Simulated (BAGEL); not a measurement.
# C2H2Cl2 (trans-1,2-dichloroethylene): levels of theory compared

We compute a comparison of 4 runs (B3LYP/6-31G*, B3LYP/def2-SVPD, PBE0/def2-SVPD, RI-MP2/def2-SVPD) of C2H2Cl2 (trans-1,2-dichloroethylene). 

Program for the calculation: BAGEL 1.2.2.

**Experimental background.**

Q: How strongly does each isomer bind a positron?
A: Resonant annihilation in low-pressure gas gives binding energies of 66 ± 10 meV for the cis isomer and 14 ± 3 meV for the trans isomer [1]. The cis error bar is large because of additional uncertainties in the measurement [1].

Q: What is the dipole moment?
A: Reference works give 1.90 D [2] and 1.89 D [3] for the cis isomer. In the trans isomer the dipole vanishes by symmetry.

Q: What is the polarisability?
A: A reference work gives a mean electronic polarisability of 7.78 × 10⁻²⁴ cm³ [5]. This is an older value and not a fine test of a calculation.

Q: Where does ionisation begin?
A: Photoelectron spectra taken at 22.3 eV show signal from about 9.5 eV for both isomers, due to ionisation into the X state of the cation [4]. This onset lies below the vertical ionisation energy, which is what a calculation at the fixed neutral geometry gives.

Q: Where does the molecule absorb in the ultraviolet?
A: The broad absorption peaks near 190 nm (6.5 eV) for cis and near 200 nm (6.2 eV) for trans, as quoted from earlier work [4]. Its assignment to a π → π* transition draws on calculated excitation energies [4]. A band maximum is only an approximate measure of the vertical excitation energy.

Sources

[1] "Effect of chlorination on positron binding to hydrocarbons: experiment and theory" (2021, arXiv:2104.05338)
[2] a printed reference work, on selected electric dipole moments of small molecules
[3] a printed reference work, on dipole moments and molecular geometry
[4] "Ultrafast photochemical processes in 1,2-dichloroethene measured with a universal XUV probe" (2024, doi:10.1039/d4cp02952f)
[5] a printed reference work, on dielectric and polar properties of organic molecules

The runs below aren't set against these values.

### 1 Starting point

C2H2Cl2 has 6 atoms, charge 0, and is taken as a singlet. SMILES: `Cl/C=C/Cl`. Geometry: relaxed at GFN2-xTB.

Bond lengths: Cl1–C2 1.713 Å, C2–C3 1.324 Å, C3–Cl4 1.712 Å, C2–H5 1.078 Å, C3–H6 1.079 Å. Angles: Cl1–C2–C3 121.4°, C2–C3–Cl4 121.5°, Cl1–C2–H5 114.7°, C3–C2–H5 123.9°, C2–C3–H6 123.8°, Cl4–C3–H6 114.7°.

### 2 A single-point energy at B3LYP/6-31G(d) (density fitting with qzvpp-jkfit, spherical functions) (run 1)

File input.json:

```json
{ "bagel" : [

{
  "title" : "molecule",
  "basis" : "6-31gs.json",
  "df_basis" : "qzvpp-jkfit",
  "angstrom" : true,
  "geometry" : [
    { "atom" : "Cl", "xyz" : [    1.724330,   -0.267400,    1.227460 ] },
    { "atom" : "C", "xyz" : [    0.613450,   -0.236580,   -0.075860 ] },
    { "atom" : "C", "xyz" : [   -0.613700,    0.235980,    0.074770 ] },
    { "atom" : "Cl", "xyz" : [   -1.726040,    0.268860,   -1.226520 ] },
    { "atom" : "H", "xyz" : [    0.998250,   -0.625760,   -1.005100 ] },
    { "atom" : "H", "xyz" : [   -0.996290,    0.624890,    1.005260 ] }
  ]
},
{
  "title" : "ks",
  "xc_func" : "b3lyp",
  "charge" : 0
},
{
  "title" : "print",
  "file" : "orbitals.molden",
  "orbitals" : true
}

]}
```

The basis set 6-31G* is read from a file made from the Basis Set Exchange's data (not shown).

On the command line:

```sh
$ BAGEL_NUM_THREADS=1 BAGEL input.json > input.out
```

The program printed:

```text
* using 1 threads per process

  ===============================================================
  ===============================================================

  *** Geometry ***

  { "atom" : "Cl", "xyz" : [      3.258511,     -0.505313,      2.319563 ] },
  { "atom" : "C", "xyz" : [      1.159252,     -0.447071,     -0.143355 ] },
  { "atom" : "C", "xyz" : [     -1.159725,      0.445938,      0.141295 ] },
  { "atom" : "Cl", "xyz" : [     -3.261743,      0.508072,     -2.317787 ] },
  { "atom" : "H", "xyz" : [      1.886419,     -1.182515,     -1.899364 ] },
  { "atom" : "H", "xyz" : [     -1.882715,      1.180871,      1.899666 ] },

  Number of auxiliary basis functions:      442

  Since a DF basis is specified, we compute 2- and 3-index integrals:
    o Being stored without compression. Storage requirement is 0.016 GB

  Number of basis functions:       68
  Number of electrons      :       48

    * METHOD: MOLECULE                             0.17

  *** Kohn-Sham DFT ***

    * Removing 10582 points whose weight is below 1.00e-10
    * Grid points: 78854

  === Nuclear Repulsion ===
   176.8063191100

       - DIIS with orbital gradients will be used.

  === KS iteration (b3lyp / 6-31gs.json) ===
      0       -981.20521023          0.12155776           0.28
      1       -986.59032769          0.10604533           0.25
      2       -991.36422552          0.08743612           0.30
      3       -997.56193785          0.02194952           0.26
      4       -997.67951690          0.01502192           0.25
      5       -997.75492460          0.00532876           0.26
      6       -997.76748418          0.00189889           0.26
      7       -997.76896825          0.00047807           0.26
      8       -997.76906473          0.00010405           0.25
      9       -997.76906827          0.00001808           0.26
     10       -997.76906849          0.00000506           0.26
     11       -997.76906851          0.00000153           0.26
     12       -997.76906851          0.00000074           0.25
     13       -997.76906851          0.00000017           0.25
     14       -997.76906851          0.00000004           0.25
     15       -997.76906851          0.00000001           0.25
    * SCF iteration converged.

    * Permanent dipole moment:
           (    0.000331,     0.000259,     0.001245) a.u.

    * METHOD: KS                                   4.50

    * METHOD: PRINT                                0.01

  ===============================================================
```

Run time: 5.1 s. Hardware: 1 thread of Intel Xeon Platinum 8488C (Sapphire Rapids), shared host; peak memory 0.29 GiB.

### 3 A single-point energy at B3LYP/def2-SVPD (density fitting with qzvpp-jkfit) (run 2)

File job.json:

```json
{ "bagel": [

{
  "title": "molecule",
  "basis": "def2-svpd.json",
  "df_basis": "qzvpp-jkfit",
  "angstrom": "true",
  "geometry": [
    { "atom": "Cl", "xyz": [    1.724330,   -0.267400,    1.227460 ] },
    { "atom": "C", "xyz": [    0.613450,   -0.236580,   -0.075860 ] },
    { "atom": "C", "xyz": [   -0.613700,    0.235980,    0.074770 ] },
    { "atom": "Cl", "xyz": [   -1.726040,    0.268860,   -1.226520 ] },
    { "atom": "H", "xyz": [    0.998250,   -0.625760,   -1.005100 ] },
    { "atom": "H", "xyz": [   -0.996290,    0.624890,    1.005260 ] }
  ]
},
{
  "title": "ks",
  "xc_func": "b3lyp"
},
{
  "title": "print",
  "file": "orbitals.molden",
  "orbitals": "true"
}

]}
```

The basis set def2-SVPD is read from a file made from the Basis Set Exchange's data (not shown).

On the command line:

```sh
$ BAGEL_NUM_THREADS=1 BAGEL job.json > job.out
```

The program printed:

```text
* using 1 threads per process

  ===============================================================
  ===============================================================

  *** Geometry ***

  { "atom" : "Cl", "xyz" : [      3.258511,     -0.505313,      2.319563 ] },
  { "atom" : "C", "xyz" : [      1.159252,     -0.447071,     -0.143355 ] },
  { "atom" : "C", "xyz" : [     -1.159725,      0.445938,      0.141295 ] },
  { "atom" : "Cl", "xyz" : [     -3.261743,      0.508072,     -2.317787 ] },
  { "atom" : "H", "xyz" : [      1.886419,     -1.182515,     -1.899364 ] },
  { "atom" : "H", "xyz" : [     -1.882715,      1.180871,      1.899666 ] },

  Number of auxiliary basis functions:      442

  Since a DF basis is specified, we compute 2- and 3-index integrals:
    o Being stored without compression. Storage requirement is 0.043 GB

  Number of basis functions:      110
  Number of electrons      :       48

    * METHOD: MOLECULE                             0.22

  *** Kohn-Sham DFT ***

    * Removing 10582 points whose weight is below 1.00e-10
    * Grid points: 78854

  === Nuclear Repulsion ===
   176.8063191100

       - DIIS with orbital gradients will be used.

  === KS iteration (b3lyp / def2-svpd.json) ===
      0       -976.45446636          0.07514052           0.43
      1       -974.46040152          0.14250374           0.50
      2       -987.55516410          0.07293626           0.41
      3       -995.77269845          0.05128360           0.41
      4       -997.15268100          0.02548061           0.42
      5       -997.40333125          0.00917630           0.41
      6       -997.47873334          0.00272390           0.44
      7       -997.48141406          0.00210011           0.43
      8       -997.48352850          0.00061597           0.42
      9       -997.48372955          0.00009041           0.42
     10       -997.48373527          0.00001525           0.43
     11       -997.48373538          0.00000681           0.41
     12       -997.48373542          0.00000121           0.42
     13       -997.48373542          0.00000085           0.42
     14       -997.48373542          0.00000022           0.43
     15       -997.48373542          0.00000009           0.43
     16       -997.48373542          0.00000002           0.42
     17       -997.48373542          0.00000001           0.43
    * SCF iteration converged.

    * Permanent dipole moment:
           (    0.000368,     0.000213,     0.001191) a.u.

    * METHOD: KS                                   8.25

    * METHOD: PRINT                                0.02

  ===============================================================
```

Wall time 9 s (1 thread of Intel Xeon Platinum 8488C (Sapphire Rapids), shared host); peak memory 0.41 GiB.

Run 3 isn't shown in full; the table further down has it.

### 4 The energy at RI-MP2/def2-SVPD (density fitting with qzvpp-jkfit) (run 4)

File job.json:

```json
{ "bagel": [

{
  "title": "molecule",
  "basis": "def2-svpd.json",
  "df_basis": "qzvpp-jkfit",
  "angstrom": "true",
  "geometry": [
    { "atom": "Cl", "xyz": [       1.724330,      -0.267400,       1.227460 ] },
    { "atom": "C", "xyz": [       0.613450,      -0.236580,      -0.075860 ] },
    { "atom": "C", "xyz": [      -0.613700,       0.235980,       0.074770 ] },
    { "atom": "Cl", "xyz": [      -1.726040,       0.268860,      -1.226520 ] },
    { "atom": "H", "xyz": [       0.998250,      -0.625760,      -1.005100 ] },
    { "atom": "H", "xyz": [      -0.996290,       0.624890,       1.005260 ] }
  ]
},

{ "title": "hf" },

{ "title": "mp2", "ncore": 12 }

]}
```

The basis set def2-SVPD is read from a file made from the Basis Set Exchange's data (not shown).

On the command line:

```sh
$ BAGEL_NUM_THREADS=1 BAGEL job.json > job.out
```

The program printed:

```text
* using 1 threads per process

  ===============================================================
  ===============================================================

  *** Geometry ***

  { "atom" : "Cl", "xyz" : [      3.258511,     -0.505313,      2.319563 ] },
  { "atom" : "C", "xyz" : [      1.159252,     -0.447071,     -0.143355 ] },
  { "atom" : "C", "xyz" : [     -1.159725,      0.445938,      0.141295 ] },
  { "atom" : "Cl", "xyz" : [     -3.261743,      0.508072,     -2.317787 ] },
  { "atom" : "H", "xyz" : [      1.886419,     -1.182515,     -1.899364 ] },
  { "atom" : "H", "xyz" : [     -1.882715,      1.180871,      1.899666 ] },

  Number of auxiliary basis functions:      442

  Since a DF basis is specified, we compute 2- and 3-index integrals:
    o Being stored without compression. Storage requirement is 0.043 GB

  Number of basis functions:      110
  Number of electrons      :       48

    * METHOD: MOLECULE                             0.22

  *** RHF ***

  === Nuclear Repulsion ===
   176.8063191100

      * DIIS with orbital gradients will be used.

  === RHF iteration (def2-svpd.json) ===
      0       -995.46392291          0.00769914           0.09
      1       -995.52533390          0.00237896           0.09
      2       -995.53022642          0.00055571           0.09
      3       -995.53064745          0.00013518           0.09
      4       -995.53067653          0.00005138           0.09
      5       -995.53068042          0.00001427           0.09
      6       -995.53068070          0.00000513           0.09
      7       -995.53068074          0.00000094           0.09
      8       -995.53068074          0.00000021           0.09
      9       -995.53068074          0.00000008           0.09
     10       -995.53068074          0.00000004           0.09
     11       -995.53068074          0.00000001           0.09
     12       -995.53068074          0.00000000           0.09
    * SCF iteration converged.

    * Permanent dipole moment:
           (    0.000361,     0.000278,     0.001315) a.u.

    * METHOD: HF                                   1.35

  *** RHF ***

  === Nuclear Repulsion ===
   176.8063191100

      * DIIS with orbital gradients will be used.

  === RHF iteration (def2-svpd.json) ===
      0       -995.53068074          0.00000000           0.10
    * SCF iteration converged.

    * Permanent dipole moment:
           (    0.000361,     0.000278,     0.001315) a.u.

  === DF-MP2 calculation ===

    * freezing 12 orbitals
    * 3-index integral transformation done
    * assembly done

      MP2 correlation energy:   -0.5652789113      0.05

      MP2 total energy:       -996.0959596501

    * METHOD: MP2                                  0.26

  ===============================================================
```

It took 2.2 s on 1 thread of Intel Xeon Platinum 8488C (Sapphire Rapids), shared host; peak memory 0.13 GiB.

### 5 Overview of the runs

```csv
run,level,frozen core orbitals,energy (Eh),dipole moment (D),HOMO energy (eV),LUMO energy (eV),wall time
1,"B3LYP/6-31G* (density fitting with qzvpp-jkfit, spherical functions)",–,-997.769069,0.00,-6.97,-0.44,5.1 s
2,B3LYP/def2-SVPD (density fitting with qzvpp-jkfit),–,-997.483735,0.00,-7.22,-0.96,9 s
3,PBE0/def2-SVPD (density fitting with qzvpp-jkfit),–,-997.059218,0.00,-7.46,-0.75,9 s
4,RI-MP2/def2-SVPD (density fitting with qzvpp-jkfit),12,-996.095960,–,–,–,2.2 s
```

### 6 Outcome

| quantity | value |
| --- | --- |
| run 4: total energy | -996.09596 Eh |
| run 4: correlation energy (12 core orbitals frozen) | -565.3 mEh |

**Reading.** Among the runs that give it from their own density at one geometry, the HOMO–LUMO gap runs from 6.25 eV (B3LYP/def2-SVPD) to 6.71 eV (PBE0/def2-SVPD). Totals of different functionals can't be ranked against each other. All runs together took 25 s, the longest 9 s.
